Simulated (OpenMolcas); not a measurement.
**One shape, several levels: NO2 (nitrogen dioxide)**

Aim: a comparison of 6 runs (UHF/STO-3G, UHF/3-21G, UTPSSh/3-21G, UB3LYP/6-31G*, UPBE0/def2-SVP, UTPSS/6-31G**) of NO2 (nitrogen dioxide). 

The results are computed with OpenMolcas 26.06.

2 further runs of the same task are left out: 2 set aside as unsound or not needed.

**What is known from experiment.**

Nitrogen dioxide is a bent molecule. In the gas phase, a compiled structure gives an N–O bond length of 1.188 ± 0.005 Å and an O–N–O angle of 134.10 ± 0.25° [4].

Its compiled enthalpy of formation from the elements, for the ideal gas at 0 K, is 8.59 ± 0.2 kcal/mol [1]. At 298 K, reference works give 34.23 ± 0.5 kJ/mol [2] and 7.93 kcal/mol [3]. The second of these is about 33 kJ/mol, so the two differ by roughly 1 kJ/mol, more than the uncertainty attached to the first. The molar heat capacity of the gas at constant volume is listed as 6.9 cal/(mol K) at room temperature [8].

The first adiabatic ionisation energy is 9.586 ± 0.002 eV [6] and the electron affinity 2.273 eV [7], both compiled values. The gas-phase proton affinity is tabulated as 591.0 kJ/mol [5]. For the oxygen 1s level, a compilation of gas-phase photoelectron data gives a binding energy of 541.3 eV [11].

The permanent electric dipole moment is listed as 0.316 × 10⁻¹⁸ esu cm, and the mean polarisability volume as 30.2 × 10⁻²⁵ cm³ [9].

In the near infrared, the ν₁+3ν₃ combination band of the main isotopologue, ¹⁶O¹⁴N¹⁶O, is centred at 5984.7 cm⁻¹, a value quoted from earlier work [10]. The same band of ¹⁸O¹⁴N¹⁸O was first observed at 5854 cm⁻¹, with a Fourier-transform spectrometer coupled to an optical cavity that lengthens the absorption path [10]. That measurement was made at room temperature on a gas mixture at a total pressure of 8.2 mbar, prepared by oxygen exchange between NO₂ and H₂¹⁸O [10]. Replacing both oxygen atoms thus lowers the band centre by about 131 cm⁻¹. Because of anharmonicity, both centres lie below the corresponding sums of harmonic wavenumbers.

Sources

[1] a printed reference work, on enthalpies of formation of small gas molecules
[2] a printed reference work, on thermodynamic properties of minerals and nitrogen compounds
[3] a printed reference work, on thermochemical properties of nickel, niobium and nitrogen compounds
[4] a printed reference work, on bond lengths and angles of inorganic molecules
[5] a printed reference work, on gas-phase proton affinities and ionisation energies
[6] a printed reference work, on ionisation energies of gas-phase atoms and small molecules
[7] a printed reference work, on electron affinities and ionization of atoms and molecules
[8] a printed reference work, on kinetic theory and specific heats of gases
[9] a printed reference work, on physical properties of adsorbate gases and vapors
[10] "Experimental observation of the ν1+3ν3 combination bands of 16O14N18O and 18O14N18O in the near infrared spectral region" (2024, doi:10.1016/j.heliyon.2024.e24853)
[11] a printed reference work, on core-level binding energies from photoelectron spectroscopy

This is context; the session makes no direct comparison.

## 1. The system as given

NO2: 3 atoms, total charge 0, spin state doublet. SMILES: `[O]N=O`. The shape is that of a GFN2-xTB optimisation.

Bond lengths: O1–N2 1.181 Å, N2–O3 1.181 Å. Angles: O1–N2–O3 137.9°.

## 2. Energy and gradient at UHF/STO-3G (run 1)

calc.inp reads:

```
* NO2 Hartree-Fock

&GATEWAY
  BasLib=$CurrDir
  Coord
  3
  angstrom
  O        0.201690      -1.092400      -0.004860
  N       -0.247880      -0.008390      -0.136210
  O        0.046180       1.100790       0.141070
  Basis=STO-3G
  Group=NoSym

&SEWARD

&SCF
  UHF
  Spin=2
  Thresholds=1e-10 1e-07 1e-07 1e-05
  PrOrbitals=1 1

&ALASKA
```

The basis set STO-3G is read from a file made from the Basis Set Exchange's data (not shown).

Run with:

```console
$ export MOLCAS_MEM=1860
$ pymolcas calc.inp > calc.log
```

The log of the run:

```text
--- Start Module: gateway ---
[...]
--- Stop Module: gateway /rc=_RC_ALL_IS_WELL_ ---
[...]
      Basis functions           15
[...]
--- Start Module: scf ---
[...]
       Convergence after  34 Iterations
[...]
::    Total SCF energy                               -201.2649252182
[...]
      Total spin, S                                     0.5049230485
[...]
      Total electronic charge=   23.000000
      Total            charge=   -0.000000
[...]
      Dipole Moment (debye):
      Origin of the operator (angstrom)=    0.0107    0.0004    0.0059
                   X= -1.7739E-01               Y= -5.5644E-03               Z= -9.7433E-02           Total=  2.0247E-01
      Quadrupole Moment (debye*angstrom):
[...]
--- Stop Module: scf /rc=_RC_ALL_IS_WELL_ ---
[...]
--- Start Module: alaska ---
[...]
 *              Molecular gradients               *
 **************************************************
  Irreducible representation: a
 ------------------------------------------------------------------------------------------
                              X                       Y                       Z
 ------------------------------------------------------------------------------------------
  O1               -6.30764954740632E-02    1.30373721272914E-01   -2.07146484119467E-02
  N2                1.07578076750038E-01    4.28192485752282E-03    5.91823524761690E-02
  O3               -4.45015812759659E-02   -1.34655646130444E-01   -3.84677040642245E-02
 ------------------------------------------------------------------------------------------
--- Stop Module: alaska /rc=_RC_ALL_IS_WELL_ ---
[...]
```

It took 2.3 s on 1 thread of Arm Neoverse V1, shared host; peak memory 0.37 GiB.

## 3. Energy and gradient at UHF/3-21G (run 2)

input.xyz reads:

```xyz
3

O      0.201690    -1.092400    -0.004860
N     -0.247880    -0.008390    -0.136210
O      0.046180     1.100790     0.141070
```

test.inp reads:

```
* NO2 Hartree-Fock
>>> EXPORT MOLCAS_PRINT=2

&GATEWAY
  BASLIB = $CurrDir
  COORD = input.xyz
  BASIS = 3-21G
  GROUP = NoSym

&SEWARD

&SCF
  UHF
  SPIN = 2
  THRESHOLDS = 1e-10 1e-07 1e-07 1e-05
  PRORBITALS = 1 1

&ALASKA
```

The basis set 3-21G is read from a file made from the Basis Set Exchange's data (not shown).

Run with:

```console
$ export MOLCAS_MEM=1860
$ pymolcas test.inp > test.log
```

The log of the run:

```text
--- Start Module: gateway ---
[...]
--- Stop Module: gateway /rc=_RC_ALL_IS_WELL_ ---
[...]
      Basis functions           27
[...]
--- Start Module: scf ---
[...]
       Convergence after  36 Iterations
[...]
::    Total SCF energy                               -202.8418561374
[...]
      Total spin, S                                     0.5074284598
[...]
      Total electronic charge=   23.000000
      Total            charge=   -0.000000
[...]
      Dipole Moment (debye):
      Origin of the operator (angstrom)=    0.0107    0.0004    0.0059
                   X= -4.8924E-01               Y= -1.4914E-02               Z= -2.6867E-01           Total=  5.5835E-01
      Quadrupole Moment (debye*angstrom):
[...]
--- Stop Module: scf /rc=_RC_ALL_IS_WELL_ ---
[...]
--- Start Module: alaska ---
[...]
 *              Molecular gradients               *
 **************************************************
  Irreducible representation: a
 ------------------------------------------------------------------------------------------
                              X                       Y                       Z
 ------------------------------------------------------------------------------------------
  O1               -1.52096111841682E-02    3.17945211118928E-02   -4.95728304610188E-03
  N2                2.59275008697104E-02    1.17389661010142E-03    1.42785338392395E-02
  O3               -1.07178896855307E-02   -3.29684177219978E-02   -9.32125079313950E-03
 ------------------------------------------------------------------------------------------
--- Stop Module: alaska /rc=_RC_ALL_IS_WELL_ ---
[...]
```

It took 2.5 s on 1 thread of Arm Neoverse V1, shared host; peak memory 0.37 GiB.

Runs 3 to 4 aren't shown in full; the table further down has their settings and results.

## 4. Energy and gradient at UPBE0/def2-SVP (run 5)

run.inp reads:

```
&GATEWAY
  BasLib=$CurrDir
  BasisSet
  O.def2-SVP....
  O1 0.201690 -1.092400 -0.004860 angstrom
  O3 0.046180 1.100790 0.141070 angstrom
  End of Basis
  BasisSet
  N.def2-SVP....
  N2 -0.247880 -0.008390 -0.136210 angstrom
  End of Basis

&SEWARD
  GridInput
  Grid=UltraFine
  End of Grid

&SCF
  UHF
  Spin=2
  KSDFT=PBE0
  Thresholds=1e-10 1e-07 1e-07 1e-05
  PrOrbitals=1 2

&ALASKA
```

The basis set def2-SVP is read from a file made from the Basis Set Exchange's data (not shown).

Run with:

```console
$ export MOLCAS_MEM=1860
$ pymolcas run.inp > run.log
```

The log of the run:

```text
--- Start Module: gateway ---
[...]
--- Stop Module: gateway /rc=_RC_ALL_IS_WELL_ ---
[...]
      Basis functions           42
[...]
--- Start Module: scf ---
[...]
       Convergence after  15 Iterations
[...]
::    Total KS-DFT energy                            -204.7078010366
[...]
      Total spin, S                                     0.5016621119
[...]
      Total electronic charge=   23.000000
      Total            charge=   -0.000000
[...]
      Dipole Moment (debye):
      Origin of the operator (angstrom)=    0.0107    0.0004    0.0059
                   X= -2.5020E-01               Y= -6.8509E-03               Z= -1.3732E-01           Total=  2.8549E-01
      Quadrupole Moment (debye*angstrom):
[...]
--- Stop Module: scf /rc=_RC_ALL_IS_WELL_ ---
[...]
--- Start Module: alaska ---
[...]
 *              Molecular gradients               *
 **************************************************
  Irreducible representation: a
 ------------------------------------------------------------------------------------------
                              X                       Y                       Z
 ------------------------------------------------------------------------------------------
  O1               -6.96355911978408E-03   -1.95247844267499E-03   -4.00721404320303E-03
  O3               -7.32891400329105E-03    1.01082514665407E-03   -3.89479416766392E-03
  N2                1.42924731230920E-02    9.41653296053613E-04    7.90200821086628E-03
 ------------------------------------------------------------------------------------------
--- Stop Module: alaska /rc=_RC_ALL_IS_WELL_ ---
[...]
```

Wall time 8.7 s (1 thread of Arm Neoverse V1, shared host); peak memory 0.37 GiB.

## 5. Energy and gradient at UTPSS/6-31G(d,p) (spherical functions) (run 6)

input.xyz is that of step 3.

test.inp reads:

```
* NO2 Kohn-Sham DFT
>>> EXPORT MOLCAS_PRINT=2

&GATEWAY
 BasLib=$CurrDir
 Coord=input.xyz
 Basis=6-31Gss
 Group=NoSym

&SEWARD
 GridInput
 Grid=UltraFine
 End of Grid

&SCF
 UHF
 Spin=2
 KSDFT=2
 1.0 MGGA_X_TPSS
 1.0 MGGA_C_TPSS
 Thresholds=1e-10 1e-07 1e-07 1e-05
 PrOrbitals=0

&ALASKA
```

The basis set 6-31G** is read from a file made from the Basis Set Exchange's data (not shown).

Run with:

```console
$ export MOLCAS_MEM=1860
$ pymolcas test.inp > test.log
```

The log of the run:

```text
--- Start Module: gateway ---
[...]
--- Stop Module: gateway /rc=_RC_ALL_IS_WELL_ ---
[...]
      Basis functions           42
[...]
--- Start Module: scf ---
[...]
       Convergence after  18 Iterations
[...]
::    Total KS-DFT energy                            -205.1060853633
[...]
      Total spin, S                                     0.5009927309
[...]
      Total electronic charge=   23.000000
      Total            charge=   -0.000000
[...]
      Dipole Moment (debye):
      Origin of the operator (angstrom)=    0.0107    0.0004    0.0059
                   X= -1.7358E-01               Y= -4.4074E-03               Z= -9.5227E-02           Total=  1.9803E-01
      Quadrupole Moment (debye*angstrom):
[...]
--- Stop Module: scf /rc=_RC_ALL_IS_WELL_ ---
[...]
--- Start Module: alaska ---
[...]
 *              Molecular gradients               *
 **************************************************
  Irreducible representation: a
 ------------------------------------------------------------------------------------------
                              X                       Y                       Z
 ------------------------------------------------------------------------------------------
  O1               -4.79244695904510E-02    9.76263742704546E-02   -1.58890874594839E-02
  N2                8.19536003361474E-02    3.31699614240860E-03    4.50912466566402E-02
  O3               -3.40291307456995E-02   -1.00943370412857E-01   -2.92021591971534E-02
 ------------------------------------------------------------------------------------------
--- Stop Module: alaska /rc=_RC_ALL_IS_WELL_ ---
[...]
```

Wall time 16 s (1 thread of Arm Neoverse V1, shared host); peak memory 0.38 GiB.

## 6. Overview of the runs

```tsv
run	level	integration grid	energy (Eh)	dipole moment (D)	HOMO energy (eV)	LUMO energy (eV)	wall time
1	UHF/STO-3G	–	-201.264925	0.20	-9.58	5.42	2.3 s
2	UHF/3-21G	–	-202.841856	0.56	-12.98	1.86	2.5 s
3	UTPSSh/3-21G	UltraFine	-203.902199	0.12	-6.26	-3.22	10 s
4	UB3LYP/6-31G* (spherical functions)	UltraFine	-205.066091	0.27	-7.31	-3.31	10 s
5	UPBE0/def2-SVP	UltraFine	-204.707801	0.29	-7.79	-3.12	8.7 s
6	UTPSS/6-31G** (spherical functions)	UltraFine	-205.106085	0.20	-5.80	-3.95	16 s
```

## 7. Summary of results

| quantity | value |
| --- | --- |
| run 6: total energy | -205.10609 Eh |
| run 6: dipole moment | 0.20 D |
| run 6: HOMO energy (highest over α and β) | -5.80 eV |
| run 6: LUMO energy (lowest over α and β) | -3.95 eV |
| run 6: ⟨S²⟩ | 0.752 |

**Reading.** The dipole moment (its size) runs from 0.12 D (UTPSSh/3-21G) to 0.56 D (UHF/3-21G). Totals of different functionals can't be ranked against each other. In run 1 the basis is minimal, so the values are rough. All runs together took 50 s, the longest 16 s.
